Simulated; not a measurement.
# BPO4: one candidate structure, part 2 of 3

Aim: relax BPO4 from this start, structure listed in a database for this formula (I-4, No. 82), and see where it ends.

DFT PBE, scalar-relativistic, plane waves, PAW.

## 3. Rough relaxation on the coarse mesh

input.yaml reads:

```yaml
crystal:
  lattice:
    - [-2.171922172, 2.171922172, 3.3267978731]
    - [2.171922172, -2.171922172, 3.3267978731]
    - [2.171922172, 2.171922172, -3.3267978731]
  atoms:
    - { symbol: B, position: [0.25, 0.75, 0.5] }
    - { symbol: P, position: [0.0, 0.0, 0.0] }
    - { symbol: O, position: [0.26534441, 0.38482013, 0.39679595] }
    - { symbol: O, position: [0.61517987, 0.01197582, 0.88052428] }
    - { symbol: O, position: [0.98802418, 0.86854846, 0.60320405] }
    - { symbol: O, position: [0.13145154, 0.73465559, 0.11947572] }
basis:
  ecutwfc: 420
kpoints:
  mp_grid: { grid: [6, 6, 6] }
hamiltonian:
  xc: pbe
scf:
  occupations: { method: gaussian, width: 0.1 }
  lower_state_search: "off"
output:
  forces: true
  stress: true
  eigenvalues: true
relax:
  adjacent_minimum: "off"
  f_tol: 0.04
  max_steps: 70
  cell: { stress_tol: 0.4 }
```

Command:

```console
$ dft run input.yaml --threads 1 --pin off --max-ram 2560MiB --backend cpu --events-out ev --progress --plain --runs-dir out
```

Output:

```text
Warning: RAYON_NUM_THREADS=1 ignored (pool sized by the plan → 1); use --threads N
Engine: dft, aarch64-unknown-linux-gnu
Pseudopotentials: kind: paw
Pseudopotential: B, paw, valence charge 3, recommended cutoff 420 eV (normal), B.paw
Pseudopotential: P, paw, valence charge 5, recommended cutoff 420 eV (normal), P.paw
Pseudopotential: O, paw, valence charge 6, recommended cutoff 420 eV (normal), O.paw
Functional definition: PBE
  parameter kappa = 0.804
  parameter beta = 0.06672455060314922
  exchange = pbe_x(kappa = kappa, mu = beta*pi^2/3)
  correlation = pbe_c(beta = beta)
Crystal: 6 atoms, lattice volume = 62.773 Å³
Basis set: ecut = 420 eV, 1251 PW (Γ), exchange–correlation on 64×64×64 points (8 copies of the dense FFT grid, shifted against one another)
Bands: 22, of which v1, the nominal top of the filled ones, is band 16 counted from 1 (15 counted from 0)
Symmetry: 4 space group operations
Space group: I-4 (ITA 82), of the structure as read, at distance tolerance 4.0e-5 Å
k-points: 36 of 216 (time reversal used)
Non-local potential: B, projectors of the file, l = 0: 2, l = 1: 2, l = 2: 1
Non-local potential: P, projectors of the file, l = 0: 2, l = 1: 2, l = 2: 2
Non-local potential: O, projectors of the file, l = 0: 2, l = 1: 2, l = 2: 1
PAW form: soft (Blöchl's): semilocal exchange-correlation on the pseudo side does not see the compensation charge
PAW one-centre angular grid: B, 110 points (default); XC on 64 Gauss nodes
PAW one-centre angular grid: P, 110 points (default); XC on 64 Gauss nodes
PAW one-centre angular grid: O, 110 points (default); XC on 64 Gauss nodes
Initial density: superposition of atomic densities (neutral atoms: chi_scale 0, normalization atom), corrected by the library's trained network
Initial wavefunctions: pseudopotential atomic-orbital guess
Functional: x = pbe(κ = 0.804, μ = 0.2195149727645171), c = pbe(β = 0.06672455060314922)
SCF iter   1: F=—  HF=-3185.094138 eV  |F-HF|=—  |Δ(HF+E_count)|=         —  Δρ=1.71e-3  dr2=5.40e-4  ethr=1.77e-3  ⟨swp⟩=6.5  Hψ=4955  notcnv=0
preconditioner: auto → none  [insulator: Δε(μ)=7.621 eV  Ē_g=18.271 eV  σ=0.100 eV  W_gap=1.00  n_scr=14 (ndim 8)  ℏωp=26.5 eV  f_vac=0.131  D(μ)=0.00/eV (n_scr^D=0)  ε∞_Penn≈3.1]
SCF iter   2: F=—  HF=-3185.096760 eV  |F-HF|=—  |Δ(HF+E_count)|=   2.62e-3  Δρ=1.07e-3  dr2=3.78e-4  ethr=1.69e-6  ⟨swp⟩=3.0  Hψ=1900  notcnv=0
SCF iter   3: F=—  HF=-3185.097046 eV  |F-HF|=—  |Δ(HF+E_count)|=   2.85e-4  Δρ=5.04e-4  dr2=4.10e-5  ethr=1.18e-6  ⟨swp⟩=2.0  Hψ=1151  notcnv=0
SCF iter   4: F=—  HF=-3185.097179 eV  |F-HF|=—  |Δ(HF+E_count)|=   1.34e-4  Δρ=1.98e-4  dr2=8.05e-6  ethr=1.28e-7  ⟨swp⟩=3.0  Hψ=1404  notcnv=0
SCF iter   5: F=—  HF=-3185.097207 eV  |F-HF|=—  |Δ(HF+E_count)|=   2.79e-5  Δρ=8.02e-5  dr2=3.14e-6  ethr=2.52e-8  ⟨swp⟩=2.1  Hψ=1206  notcnv=0
SCF iter   6: F=—  HF=-3185.097208 eV  |F-HF|=—  |Δ(HF+E_count)|=   7.16e-7  Δρ=2.08e-5  dr2=1.84e-7  ethr=9.82e-9  ⟨swp⟩=2.3  Hψ=1243  notcnv=0
SCF iter   7: F=-3185.097208 eV  HF=-3185.097208 eV  |F-HF|=4.94e-8  |Δ(HF+E_count)|=   2.93e-9  Δρ=1.00e-5  dr2=6.23e-8  ethr=3.13e-10  ⟨swp⟩=10.5  Hψ=3922  notcnv=0
SCF 1 converged in 7 iterations: F = -3185.097208 eV  dr2 = 6.23e-8
relax step   1: F+E_penalty+E_count = -3185.09720785 eV  Δ(F+E_penalty+E_count) = +0.000e0 eV  max|allowed force component| = 4.522e-1 eV/Å  Δτ_max = 0.0000 Å  P = +7.534 GPa  Ω = 62.773 Å³  (7 SCF iters, dr2 threshold 1.00e-7 eV, accepted)
Crystal: 6 atoms, lattice volume = 64.163 Å³
Basis set: ecut = 420 eV, 1291 PW (Γ), exchange–correlation on 64×64×64 points (8 copies of the dense FFT grid, shifted against one another)
Initial density: handed on by an earlier stage of this run
Initial wavefunctions: those handed on with the density
iter 1 solved again at ethr=3.04e-5 eV; its pass at ethr=3.10e-3 eV (dr2=9.72e-3 eV) is discarded
SCF iter   1: F=—  HF=-3185.133683 eV  |F-HF|=—  |Δ(HF+E_count)|=         —  Δρ=4.36e-3  dr2=9.64e-3  ethr=3.04e-5  ⟨swp⟩=2.0  Hψ=5002  notcnv=0
preconditioner: auto → none  [insulator: Δε(μ)=7.425 eV  Ē_g=18.040 eV  σ=0.100 eV  W_gap=1.00  n_scr=14 (ndim 8)  ℏωp=26.2 eV  f_vac=0.145  D(μ)=0.00/eV (n_scr^D=0)  ε∞_Penn≈3.1]
SCF iter   2: F=—  HF=-3185.130883 eV  |F-HF|=—  |Δ(HF+E_count)|=   2.80e-3  Δρ=1.92e-3  dr2=1.03e-3  ethr=3.01e-5  ⟨swp⟩=2.0  Hψ=1355  notcnv=0
SCF iter   3: F=—  HF=-3185.130660 eV  |F-HF|=—  |Δ(HF+E_count)|=   2.23e-4  Δρ=7.12e-4  dr2=1.68e-4  ethr=3.21e-6  ⟨swp⟩=2.0  Hψ=1257  notcnv=0
SCF iter   4: F=—  HF=-3185.130657 eV  |F-HF|=—  |Δ(HF+E_count)|=   2.24e-6  Δρ=2.37e-4  dr2=1.70e-5  ethr=5.24e-7  ⟨swp⟩=2.9  Hψ=1421  notcnv=0
SCF iter   5: F=—  HF=-3185.130658 eV  |F-HF|=—  |Δ(HF+E_count)|=   7.51e-7  Δρ=5.08e-5  dr2=1.04e-6  ethr=5.32e-8  ⟨swp⟩=2.5  Hψ=1296  notcnv=0
SCF iter   6: F=-3185.130658 eV  HF=-3185.130658 eV  |F-HF|=1.89e-8  |Δ(HF+E_count)|=   1.37e-7  Δρ=7.97e-6  dr2=1.93e-8  ethr=1.87e-9  ⟨swp⟩=7.9  Hψ=3899  notcnv=0
SCF 2 converged in 6 iterations: F = -3185.130658 eV  dr2 = 1.93e-8
relax step   2: F+E_penalty+E_count = -3185.13065820 eV  Δ(F+E_penalty+E_count) = -3.345e-2 eV  max|allowed force component| = 2.799e-1 eV/Å  Δτ_max = 0.0081 Å  P = +3.442 GPa  Ω = 64.163 Å³  energy of the carried Pulay correction = -6.597e-3 eV  (6 SCF iters, dr2 threshold 6.00e-7 eV, accepted)
Crystal: 6 atoms, lattice volume = 65.378 Å³
Basis set: ecut = 420 eV, 1307 PW (Γ), exchange–correlation on 64×64×64 points (8 copies of the dense FFT grid, shifted against one another)
iter 1 solved again at ethr=2.31e-5 eV; its pass at ethr=3.10e-3 eV (dr2=7.38e-3 eV) is discarded
SCF iter   1: F=—  HF=-3185.140211 eV  |F-HF|=—  |Δ(HF+E_count)|=         —  Δρ=3.88e-3  dr2=7.33e-3  ethr=2.31e-5  ⟨swp⟩=2.0  Hψ=5017  notcnv=0
preconditioner: auto → none  [insulator: Δε(μ)=7.271 eV  Ē_g=17.859 eV  σ=0.100 eV  W_gap=1.00  n_scr=14 (ndim 8)  ℏωp=26.0 eV  f_vac=0.150  D(μ)=0.00/eV (n_scr^D=0)  ε∞_Penn≈3.1]
SCF iter   2: F=—  HF=-3185.138043 eV  |F-HF|=—  |Δ(HF+E_count)|=   2.17e-3  Δρ=1.70e-3  dr2=7.32e-4  ethr=2.29e-5  ⟨swp⟩=2.0  Hψ=1290  notcnv=0
SCF iter   3: F=—  HF=-3185.137905 eV  |F-HF|=—  |Δ(HF+E_count)|=   1.38e-4  Δρ=6.42e-4  dr2=1.29e-4  ethr=2.29e-6  ⟨swp⟩=2.0  Hψ=1306  notcnv=0
SCF iter   4: F=—  HF=-3185.137909 eV  |F-HF|=—  |Δ(HF+E_count)|=   3.66e-6  Δρ=1.58e-4  dr2=7.58e-6  ethr=4.03e-7  ⟨swp⟩=3.0  Hψ=1503  notcnv=0
SCF iter   5: F=-3185.137909 eV  HF=-3185.137909 eV  |F-HF|=2.41e-11  |Δ(HF+E_count)|=   2.89e-7  Δρ=4.24e-5  dr2=5.85e-7  ethr=1.87e-9  ⟨swp⟩=7.1  Hψ=4508  notcnv=0
SCF 3 converged in 5 iterations: F = -3185.137909 eV  dr2 = 5.85e-7
relax step   3: F+E_penalty+E_count = -3185.13790857 eV  Δ(F+E_penalty+E_count) = -7.250e-3 eV  max|allowed force component| = 1.321e-2 eV/Å  Δτ_max = 0.0086 Å  P = +0.107 GPa  Ω = 65.378 Å³  energy of the carried Pulay correction = -1.225e-2 eV  (5 SCF iters, dr2 threshold 6.00e-7 eV, accepted)
Initial wavefunctions: pseudopotential atomic-orbital guess (no wavefunctions were taken with the density)
iter 1 solved again at ethr=1.35e-6 eV; its pass at ethr=3.10e-3 eV (dr2=4.33e-4 eV) is discarded
SCF iter   1: F=—  HF=-3185.152711 eV  |F-HF|=—  |Δ(HF+E_count)|=         —  Δρ=4.67e-4  dr2=1.93e-5  ethr=1.35e-6  ⟨swp⟩=3.4  Hψ=6991  notcnv=0
preconditioner: auto → none  [insulator: Δε(μ)=7.287 eV  Ē_g=17.878 eV  σ=0.100 eV  W_gap=1.00  n_scr=14 (ndim 8)  ℏωp=26.0 eV  f_vac=0.146  D(μ)=0.00/eV (n_scr^D=0)  ε∞_Penn≈3.1]
SCF iter   2: F=—  HF=-3185.153124 eV  |F-HF|=—  |Δ(HF+E_count)|=   4.12e-4  Δρ=2.13e-4  dr2=4.84e-6  ethr=6.02e-8  ⟨swp⟩=2.0  Hψ=1225  notcnv=0
SCF iter   3: F=—  HF=-3185.153247 eV  |F-HF|=—  |Δ(HF+E_count)|=   1.23e-4  Δρ=8.01e-5  dr2=9.09e-7  ethr=1.51e-8  ⟨swp⟩=2.0  Hψ=1279  notcnv=0
SCF iter   4: F=—  HF=-3185.153261 eV  |F-HF|=—  |Δ(HF+E_count)|=   1.39e-5  Δρ=9.31e-6  dr2=2.41e-8  ethr=2.84e-9  ⟨swp⟩=2.0  Hψ=1385  notcnv=0
SCF iter   5: F=-3185.153261 eV  HF=-3185.153261 eV  |F-HF|=1.06e-8  |Δ(HF+E_count)|=   1.27e-7  Δρ=3.02e-6  dr2=2.26e-9  ethr=1.20e-11  ⟨swp⟩=8.3  Hψ=3844  notcnv=0
SCF 4 converged in 5 iterations: F = -3185.153261 eV  dr2 = 2.26e-9
relax step   4: F+E_penalty+E_count = -3185.15326074 eV  Δ(F+E_penalty+E_count) = -1.535e-2 eV  max|allowed force component| = 1.288e-2 eV/Å  Δτ_max = 0.0000 Å  P = +0.532 GPa  Ω = 65.378 Å³  stress off target by 6.04e-1 GPa  SCF on the basis re-selected at this cell (its energy is not comparable with the rows above)  (5 SCF iters)
basis re-selected at this cell: Δ(F+E_penalty+E_count) = -1.535e-2 eV, ΔP = +0.426 GPa vs the last step (what re-selecting the basis moved, of the pressure what is left beyond the Pulay correction that the steps carried, after the strain that the cell walked since its last selection, with what the two solves' SCF thresholds leave and, on support functions, any second-order correction that the steps lacked; it is no measure of the basis error at this ecutwfc). This SCF's stress stands 6.04e-1 GPa from its target on what of the cell is left free (relax.cell.stress_tol is 4.00e-1 GPa) and its largest allowed force component is 1.29e-2 eV/Å (relax.f_tol is 4.00e-2 eV/Å): not within both, so this SCF does not close the relaxation
Crystal: 6 atoms, lattice volume = 65.697 Å³
iter 1 solved again at ethr=1.23e-6 eV; its pass at ethr=3.10e-3 eV (dr2=3.95e-4 eV) is discarded
SCF iter   1: F=—  HF=-3185.152516 eV  |F-HF|=—  |Δ(HF+E_count)|=         —  Δρ=9.30e-4  dr2=3.63e-4  ethr=1.23e-6  ⟨swp⟩=3.0  Hψ=4832  notcnv=0
preconditioner: auto → none  [insulator: Δε(μ)=7.256 eV  Ē_g=17.839 eV  σ=0.100 eV  W_gap=1.00  n_scr=14 (ndim 8)  ℏωp=25.9 eV  f_vac=0.149  D(μ)=0.00/eV (n_scr^D=0)  ε∞_Penn≈3.1]
SCF iter   2: F=—  HF=-3185.152440 eV  |F-HF|=—  |Δ(HF+E_count)|=   7.58e-5  Δρ=4.72e-4  dr2=5.19e-5  ethr=1.14e-6  ⟨swp⟩=2.0  Hψ=1227  notcnv=0
SCF iter   3: F=—  HF=-3185.152432 eV  |F-HF|=—  |Δ(HF+E_count)|=   7.62e-6  Δρ=1.90e-4  dr2=1.08e-5  ethr=1.62e-7  ⟨swp⟩=2.0  Hψ=1252  notcnv=0
SCF iter   4: F=-3185.152432 eV  HF=-3185.152432 eV  |F-HF|=1.92e-8  |Δ(HF+E_count)|=   5.55e-7  Δρ=3.00e-5  dr2=1.66e-7  ethr=1.87e-9  ⟨swp⟩=6.2  Hψ=4294  notcnv=0
SCF 5 converged in 4 iterations: F = -3185.152432 eV  dr2 = 1.66e-7
relax step   5: F+E_penalty+E_count = -3185.15243194 eV  Δ(F+E_penalty+E_count) = +8.288e-4 eV  max|allowed force component| = 2.193e-2 eV/Å  Δτ_max = 0.0034 Å  P = -0.043 GPa  Ω = 65.697 Å³  energy of the carried Pulay correction = -1.516e-3 eV  (4 SCF iters, dr2 threshold 6.00e-7 eV, accepted)
iter 1 solved again at ethr=1.29e-6 eV; its pass at ethr=3.10e-3 eV (dr2=4.13e-4 eV) is discarded
SCF iter   1: F=—  HF=-3185.153627 eV  |F-HF|=—  |Δ(HF+E_count)|=         —  Δρ=9.49e-5  dr2=5.05e-7  ethr=1.29e-6  ⟨swp⟩=3.4  Hψ=6987  notcnv=0
eigensolver tolerance schedule: the retry pair's looser diagonalisation over-reported the residual by 816.19 of it (diagonalisation noise at 0.51 of the residual, at the tolerance the schedule requests for it); recorded, not acted on — ethr = c·dr2/N_el stays at c = 1.0e-1
preconditioner: auto → none  [insulator: Δε(μ)=7.260 eV  Ē_g=17.843 eV  σ=0.100 eV  W_gap=1.00  n_scr=14 (ndim 8)  ℏωp=25.9 eV  f_vac=0.148  D(μ)=0.00/eV (n_scr^D=0)  ε∞_Penn≈3.1]
SCF iter   2: F=—  HF=-3185.153725 eV  |F-HF|=—  |Δ(HF+E_count)|=   9.80e-5  Δρ=4.51e-5  dr2=1.18e-7  ethr=1.58e-9  ⟨swp⟩=3.1  Hψ=1577  notcnv=0
SCF iter   3: F=—  HF=-3185.153754 eV  |F-HF|=—  |Δ(HF+E_count)|=   2.91e-5  Δρ=1.50e-5  dr2=3.13e-8  ethr=3.69e-10  ⟨swp⟩=2.0  Hψ=1285  notcnv=0
SCF iter   4: F=-3185.153757 eV  HF=-3185.153757 eV  |F-HF|=6.20e-8  |Δ(HF+E_count)|=   2.43e-6  Δρ=2.10e-6  dr2=4.21e-10  ethr=1.20e-11  ⟨swp⟩=5.5  Hψ=3878  notcnv=0
SCF 6 converged in 4 iterations: F = -3185.153757 eV  dr2 = 4.21e-10
relax step   6: F+E_penalty+E_count = -3185.15375672 eV  Δ(F+E_penalty+E_count) = -1.325e-3 eV  max|allowed force component| = 2.177e-2 eV/Å  Δτ_max = 0.0000 Å  P = -0.024 GPa  Ω = 65.697 Å³  stress off target by 8.35e-2 GPa  SCF on the basis re-selected at this cell (its energy is not comparable with the rows above)  (4 SCF iters)
basis re-selected at this cell: Δ(F+E_penalty+E_count) = -1.325e-3 eV, ΔP = +0.019 GPa vs the last step (what re-selecting the basis moved, of the pressure what is left beyond the Pulay correction that the steps carried, after the strain that the cell walked since its last selection, with what the two solves' SCF thresholds leave and, on support functions, any second-order correction that the steps lacked; it is no measure of the basis error at this ecutwfc). This SCF's stress stands 8.35e-2 GPa from its target on what of the cell is left free (relax.cell.stress_tol is 4.00e-1 GPa) and its largest allowed force component is 2.18e-2 eV/Å (relax.f_tol is 4.00e-2 eV/Å): within both
SCF converged after 4 iterations
Free energy (F): -3185.153757 eV
Harris-Foulkes:  -3185.153757 eV  (|F-HF|=6.20e-8)
Internal energy: -3185.153757 eV  (E = F + TS)
E sigma→0 (E₀):  -3185.153757 eV
Fermi energy:    6.092295 eV
--- Per-component energies (eV) ---
  E_band       = -153.509352
  E_kinetic    = 837.592303
  E_local      = -2037.506721  (includes V_loc(G=0)·N_el)
  E_nonlocal   = 233.521722
  E_hartree    = 723.451738
  E_xc         = -389.936495
  E_vxc        = -477.140692  (∫ρ·V_xc dr)
  E_paw        = -1283.314938  (= ΣΔE_a)
  E_vpaw       = -156.890065  (= ΣTr[D̂ρ^β])
  E_aug_tail   = 0.010221  (compensation charges beyond the density's cutoff)
  E_ewald      = -1268.971587
  E_smearing   = -0.000000  (= −TS)
  E_closure    = 0.000000  (closes the sum)
  Σ components = -3185.153757   (vs F -3185.153757, Δ=0.00e0)
--- Forces (eV/Å), atoms counted from 1 ---
  atom   1  B      0.00000000    -0.00000000     0.00000000
  atom   2  P     -0.00000000     0.00000000     0.00000000
  atom   3  O     -0.00329594    -0.02177035    -0.00568864
  atom   4  O     -0.02177035     0.00329594     0.00568864
  atom   5  O      0.00329594     0.02177035    -0.00568864
  atom   6  O      0.02177035    -0.00329594     0.00568864
  max |Σ_I F_I| component: 1.08e-16 eV/Å
--- Stress (GPa, compression-positive) ---
        0.006430      -0.000013       0.000000
        0.000013       0.006430       0.000000
        0.000000       0.000000      -0.083462
  P = ⅓ Tr σ = -0.0235 GPa (-0.235 kbar)
--- Band table (eV; the first three rows and the last of 36) ---
  k-point 0: bands = ["-18.4743", "-15.2635", "-15.2635", "-15.0591", "-8.3218", "-4.4569", "-4.4569", "-3.8245", "-0.7048", "0.2986", "0.9515", "1.2607", "1.2607", "1.3886", "2.2976", "2.2976", "9.7218", "10.9634", "12.9202", "12.9202", "14.0815", "16.3392"]
  k-point 1: bands = ["-18.3207", "-15.5412", "-15.2861", "-15.1017", "-7.9801", "-4.7200", "-4.2367", "-3.6038", "-0.8533", "0.4367", "0.6686", "1.0193", "1.1893", "1.4203", "2.2848", "2.3465", "10.3748", "11.2596", "12.5378", "12.9579", "14.1538", "15.8257"]
  k-point 2: bands = ["-17.9041", "-16.1745", "-15.3233", "-15.2001", "-7.1456", "-5.2854", "-3.7222", "-3.3025", "-1.0665", "-0.0813", "0.3823", "0.5535", "1.2312", "1.8602", "2.2268", "2.4110", "11.4474", "11.7969", "12.1572", "13.2563", "14.2582", "15.3485"]
  k-point 35: bands = ["-17.5450", "-16.5976", "-15.3583", "-15.3583", "-5.8746", "-5.4462", "-3.5400", "-3.5400", "-0.4544", "-0.0908", "0.1755", "0.1755", "0.4121", "0.5983", "2.4618", "2.4618", "12.0762", "12.0762", "12.2255", "12.3352", "15.0412", "16.0977"]
--- Relaxed structure (4 steps of the walk, 4 accepted, 2 SCFs on fresh bases) ---
  F+E_penalty+E_count = -3185.15375672 eV   max|allowed force component| = 2.177e-2 eV/Å   (the final SCF, on the basis selected at the relaxed cell)
  cell:  # Å, volume = 65.6970 Å³
    - [-2.2121203717745095, 2.2121203717745095, 3.356356092604558]
    - [2.2121203717745095, -2.2121203717745095, 3.356356092604558]
    - [2.2121203717745095, 2.2121203717745095, -3.356356092604558]
  atoms:
    - { symbol: B, position: [0.25000000000000006, 0.75, 0.5] }
    - { symbol: P, position: [4.194387063409665e-20, -1.6294981147670573e-20, 5.823885178176733e-20] }
    - { symbol: O, position: [0.26117616915699016, 0.38586799195004373, 0.3930795640576713] }
    - { symbol: O, position: [0.6141320080499563, 0.007211572107627601, 0.8753081772069465] }
    - { symbol: O, position: [0.9927884278923725, 0.8680966050993191, 0.6069204359423287] }
    - { symbol: O, position: [0.13190339490068118, 0.73882383084301, 0.12469182279305344] }
```

It took 38 s on 1 thread of Arm Neoverse V1, shared host; peak memory 0.36 GiB.

The steps of the relaxation:

```csv
step,E - E(step 1) (eV/cell),largest force component (eV/Å),pressure (GPa),volume (Å³)
1,0.0000,0.4522,7.53,62.77
2,-0.0334,0.2799,3.44,64.16
3,-0.0407,0.0132,0.11,65.38
4,-0.0561,0.0129,0.53,65.38
5,-0.0552,0.0219,-0.04,65.70
6,-0.0565,0.0218,-0.02,65.70
```

Step 1 is the start. Steps 4, 6 each repeat the geometry before them on a plane-wave basis chosen anew, so the energy can jump there without any move.

Lengths and angles in the start's conventional setting:

|  | before | after | change |
| --- | --- | --- | --- |
| a (Å) | 4.344 | 4.424 | +1.9 % |
| b (Å) | 4.344 | 4.424 | +1.9 % |
| c (Å) | 6.654 | 6.713 | +0.9 % |
| volume (Å³/atom) | 10.46 | 10.95 | +4.7 % |
| shortest distance (Å) | 1.463 | 1.474 | +0.8 % |
| space group (0.01 Å) | I-4 | I-4 | same |

The run keeps the 4 symmetry operations of the start, so it could not have lowered the symmetry.

[end of part 2 of 3]
